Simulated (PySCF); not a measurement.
# Cl2 (chlorine): PBE/aug-cc-pVTZ

Aim: the energy change on altering one bond length of Cl2 (chlorine) at PBE/aug-cc-pVTZ, from 2 runs. The job is set up through a Python script.

Program for the calculation: PySCF 2.14.0.

2 further runs of the same task are left out: 2 set aside as unsound or not needed.

**What is known from experiment.**

Molecular chlorine, $\mathrm{Cl_2}$: measured properties

Chlorine is a diatomic gas under ordinary conditions. The values below are compiled ones from reference works and describe the gaseous molecule.

Spectroscopy gives an equilibrium bond length of $0.1989\ \mathrm{nm}$ [7]. Another compilation has $1.99\ \text{Å}$ [2], and an old value from band spectra is $1.98\ \text{Å}$ [8]. The harmonic constant of the stretching vibration is listed as $559.7\ \mathrm{cm^{-1}}$ [2]. An older spectroscopic value of $564.9\ \mathrm{cm^{-1}}$ [7] is doubtful, since it lies above the usual harmonic constant of about $560\ \mathrm{cm^{-1}}$, and the observed fundamental is lower still.

The spectroscopic dissociation energy $D_0$ is $2.481\ \mathrm{eV}$ [7]. The bond dissociation energy at $298\ \mathrm{K}$, from thermochemical data, is $58.2\ \mathrm{kcal/mol}$ [5], or about $2.5\ \mathrm{eV}$; the same figure is also tabulated simply as the bond energy [6]. The value at $298\ \mathrm{K}$ is expected to exceed $D_0$ by about $0.04\ \mathrm{eV}$, because it includes the thermal enthalpy of the atoms and the molecule. A static calculation without spin-orbit coupling should give a well deeper than $D_0$ by roughly $0.1\ \mathrm{eV}$, about one third of it from zero-point energy and the rest from the spin-orbit lowering of the two free atoms.

The first ionization energy is given as $11.48 \pm 0.01\ \mathrm{eV}$ [1] and as $11.50\ \mathrm{eV}$ [2]. For the electron affinity there are two older values, $2.44\ \mathrm{eV}$ [13] and $2.5\ \mathrm{eV}$ [12]. Both are close to the accepted adiabatic affinity of about $2.4\ \mathrm{eV}$; the vertical affinity is much smaller, as the bond lengthens considerably in the anion.

The mean polarizability volume is $4.50\ \text{Å}^3$ from molar refraction [11]. Other compiled values are $4.6 \times 10^{-30}\ \mathrm{m^3}$ [10] and an older $46.1 \times 10^{-25}\ \mathrm{cm^3}$ [9], which agree with each other at about $4.6\ \text{Å}^3$.

The molar heat capacity of the gas at constant pressure is $34.13\ \mathrm{J\,K^{-1}\,mol^{-1}}$ at $288.15\ \mathrm{K}$ and $1\ \mathrm{atm}$ [4]. At constant volume it is $6.01\ \mathrm{cal\,K^{-1}\,mol^{-1}}$ at room temperature [3], slightly below the usual value of roughly $6.1$ in the same unit.

Sources

[1] a printed reference work, on ionization potentials of molecular species
[2] a printed reference work, on atomic polarizabilities and spectroscopic constants of diatomic molecules
[3] a printed reference work, on kinetic theory and specific heats of gases
[4] a printed reference work, on heat capacities of gases and energy equipartition
[5] a printed reference work, on bond dissociation energies of gaseous molecules
[6] a printed reference work, on lone pairs, electronegativity and diatomic bond energies
[7] a printed reference work, on molecular spectroscopy data for small molecules
[8] a printed reference work, on interatomic potentials and constants of diatomic molecules
[9] a printed reference work, on high-pressure gas chromatography with supercritical mobile phases
[10] a printed reference work, on induced dipole interactions and molecular polarizabilities
[11] a printed reference work, on dipole moments and polarizabilities of small molecules
[12] a printed reference work, on ionization and excitation processes in gas plasmas
[13] a printed reference work, on molecular dipole moments, polarizabilities and electron affinities

The runs below aren't set against these values.

## 1. The structure to begin with

Cl2: 2 atoms, total charge 0, spin state singlet. As SMILES, `ClCl`. Geometry: relaxed at PBE0-D4/def2-TZVP.

Bond lengths: Cl1–Cl2 1.982 Å.

## 2. The energy at PBE/aug-cc-pVTZ

The input, job.py:

```python
# ClCl
from pyscf import gto, dft

system = gto.M(
    atom='''
Cl     1.598122    -0.532147     0.819385
Cl    -1.598122     0.532147    -0.819385
''',
    verbose=3,
    basis='aug-cc-pvtz',
    max_memory=1860,
    unit='bohr',
    charge=0,
)

myscf = dft.RKS(system)
myscf.xc = 'pbe'
myscf.grids.level = 5
myscf.conv_tol = 1e-10
myscf.kernel()
if not myscf.converged:
    myscf = myscf.newton().run(myscf.mo_coeff, myscf.mo_occ)

energy = myscf.e_tot
print(f'total energy: {energy:.8f} hartree')
```

Started as:

```console
OMP_NUM_THREADS=1 python job.py
```

The program printed:

```text
converged SCF energy = -920.034172086451
total energy: -920.03417209 hartree
```

Wall time 6.6 s (1 thread of Arm Neoverse V1, shared host); peak memory 0.47 GiB.

## 3. The distorted shape at the same level

The input, calc.py:

```python
from pyscf import gto, dft

mol = gto.M(
    atom=[
    ('Cl', (1.099410, -0.366084, 0.563687)),
    ('Cl', (-0.845690, 0.281600, -0.433600)),
],
    max_memory=1860,
    verbose=4,
    basis='aug-cc-pvtz',
)

mf = dft.RKS(mol, xc='pbe')
mf.grids.level = 5
mf.conv_tol = 1e-10
mf.kernel()
if not mf.converged:
    mf = mf.newton().run(mf.mo_coeff, mf.mo_occ)

e_tot = mf.e_tot
print('E = %.10f Eh' % e_tot)
```

Started as:

```console
OMP_NUM_THREADS=1 python calc.py
```

The program printed:

```text
PySCF version 2.14.0

[INPUT] num. atoms = 2
[INPUT] num. electrons = 34
[INPUT] charge = 0
[INPUT] spin (= nelec alpha-beta = 2S) = 0
[INPUT] symmetry False subgroup None
[INPUT] Mole.unit = angstrom
[INPUT] Symbol           X                Y                Z      unit          X                Y                Z       unit  Magmom
[INPUT]  1 Cl     1.099410000000  -0.366084000000   0.563687000000 AA    2.077583798608  -0.691798498585   1.065214049978 Bohr   0.0
[INPUT]  2 Cl    -0.845690000000   0.281600000000  -0.433600000000 AA   -1.598122486283   0.532146876678  -0.819385247611 Bohr   0.0

nuclear repulsion = 67.081404547683
number of shells = 26
number of NR pGTOs = 150
number of NR cGTOs = 100
basis = aug-cc-pvtz
ecp = {}

******** <class 'pyscf.dft.rks.RKS'> ********
method = RKS
initial guess = minao
damping factor = 0
level_shift factor = 0
DIIS = <class 'pyscf.scf.diis.CDIIS'>
diis_start_cycle = 1
diis_space = 8
diis_damp = 0
SCF conv_tol = 1e-10
SCF conv_tol_grad = None
SCF max_cycles = 50
direct_scf = True
direct_scf_tol = 1e-13
XC library pyscf.dft.libxc version 7.0.0
    S. Lehtola, C. Steigemann, M. J.T. Oliveira, and M. A.L. Marques.,  SoftwareX 7, 1–5 (2018)
XC functionals = pbe
    J. P. Perdew, K. Burke, and M. Ernzerhof.,  Phys. Rev. Lett. 77, 3865 (1996)
    J. P. Perdew, K. Burke, and M. Ernzerhof.,  Phys. Rev. Lett. 78, 1396 (1997)
    J. P. Perdew, K. Burke, and M. Ernzerhof.,  Phys. Rev. Lett. 77, 3865 (1996)
    J. P. Perdew, K. Burke, and M. Ernzerhof.,  Phys. Rev. Lett. 78, 1396 (1997)
radial grids:
    Treutler-Ahlrichs [JCP 102, 346 (1995); DOI:10.1063/1.469408] (M4) radial grids

becke partition: Becke, JCP 88, 2547 (1988); DOI:10.1063/1.454033
pruning grids: <function nwchem_prune>
grids dens level: 5
symmetrized grids: False
atomic radii adjust function: <function treutler_atomic_radii_adjust>
small_rho_cutoff = 0
Set gradient conv threshold to 1e-05
Initial guess from minao.
tot grids = 86096
init E= -920.010624559392
  HOMO = -0.304955270618729  LUMO = -0.222108234302487  gap/eV = 2.25438
cycle= 1 E= -920.015251261382  delta_E= -0.00463  |g|= 0.14  |ddm|= 1.06
  HOMO = -0.282130403835684  LUMO = -0.228058636647177  gap/eV = 1.47137
cycle= 2 E= -920.018619225976  delta_E= -0.00337  |g|= 0.0392  |ddm|= 0.114
  HOMO = -0.288210345861606  LUMO = -0.228920108625707  gap/eV = 1.61337
cycle= 3 E= -920.018865130026  delta_E= -0.000246  |g|= 0.0232  |ddm|= 0.035
  HOMO = -0.288178569094137  LUMO = -0.228928371368363  gap/eV = 1.61228
cycle= 4 E= -920.019002450569  delta_E= -0.000137  |g|= 0.0035  |ddm|= 0.0131
  HOMO = -0.287641755386423  LUMO = -0.22839645121484  gap/eV = 1.61215
cycle= 5 E= -920.019005284172  delta_E= -2.83e-06  |g|= 0.000365  |ddm|= 0.00239
  HOMO = -0.287713264129792  LUMO = -0.228481077524402  gap/eV = 1.61179
cycle= 6 E= -920.019005320844  delta_E= -3.67e-08  |g|= 2.93e-05  |ddm|= 0.000287
  HOMO = -0.287706148695928  LUMO = -0.228472513630829  gap/eV = 1.61183
cycle= 7 E= -920.019005321086  delta_E= -2.41e-10  |g|= 1.04e-06  |ddm|= 2.74e-05
  HOMO = -0.287706111465026  LUMO = -0.228472528050785  gap/eV = 1.61183
cycle= 8 E= -920.019005321086  delta_E= -6.82e-13  |g|= 4.91e-08  |ddm|= 7.03e-07
  HOMO = -0.287706127393608  LUMO = -0.228472544296616  gap/eV = 1.61183
Extra cycle  E= -920.019005321088  delta_E= -2.05e-12  |g|= 7.39e-08  |ddm|= 7.11e-08
converged SCF energy = -920.019005321088
E = -920.0190053211 Eh
```

Wall time 6.6 s (1 thread of Arm Neoverse V1, shared host); peak memory 0.47 GiB.

## 4. Results

Level: PBE/aug-cc-pVTZ.

```
                                                           quantity          value
                                          first shape: total energy  -920.03417 Eh
                                         first shape: dipole moment         0.00 D
                                           first shape: HOMO energy       -7.30 eV
                                           first shape: LUMO energy       -4.18 eV
                                         first shape: HOMO–LUMO gap        3.12 eV
                                      distorted shape: total energy  -920.01901 Eh
                                     distorted shape: dipole moment         0.00 D
                                       distorted shape: HOMO energy       -7.83 eV
                                       distorted shape: LUMO energy       -6.22 eV
                                     distorted shape: HOMO–LUMO gap        1.61 eV
energy change with the Cl1–Cl2 bond stretched from 1.982 to 2.280 Å       0.413 eV
```

**Reading.** With the Cl1–Cl2 bond stretched from 1.982 to 2.280 Å the energy rises by 0.41 eV (39.8 kJ/mol). The first shape isn't relaxed at this level, so the change isn't measured from a minimum.
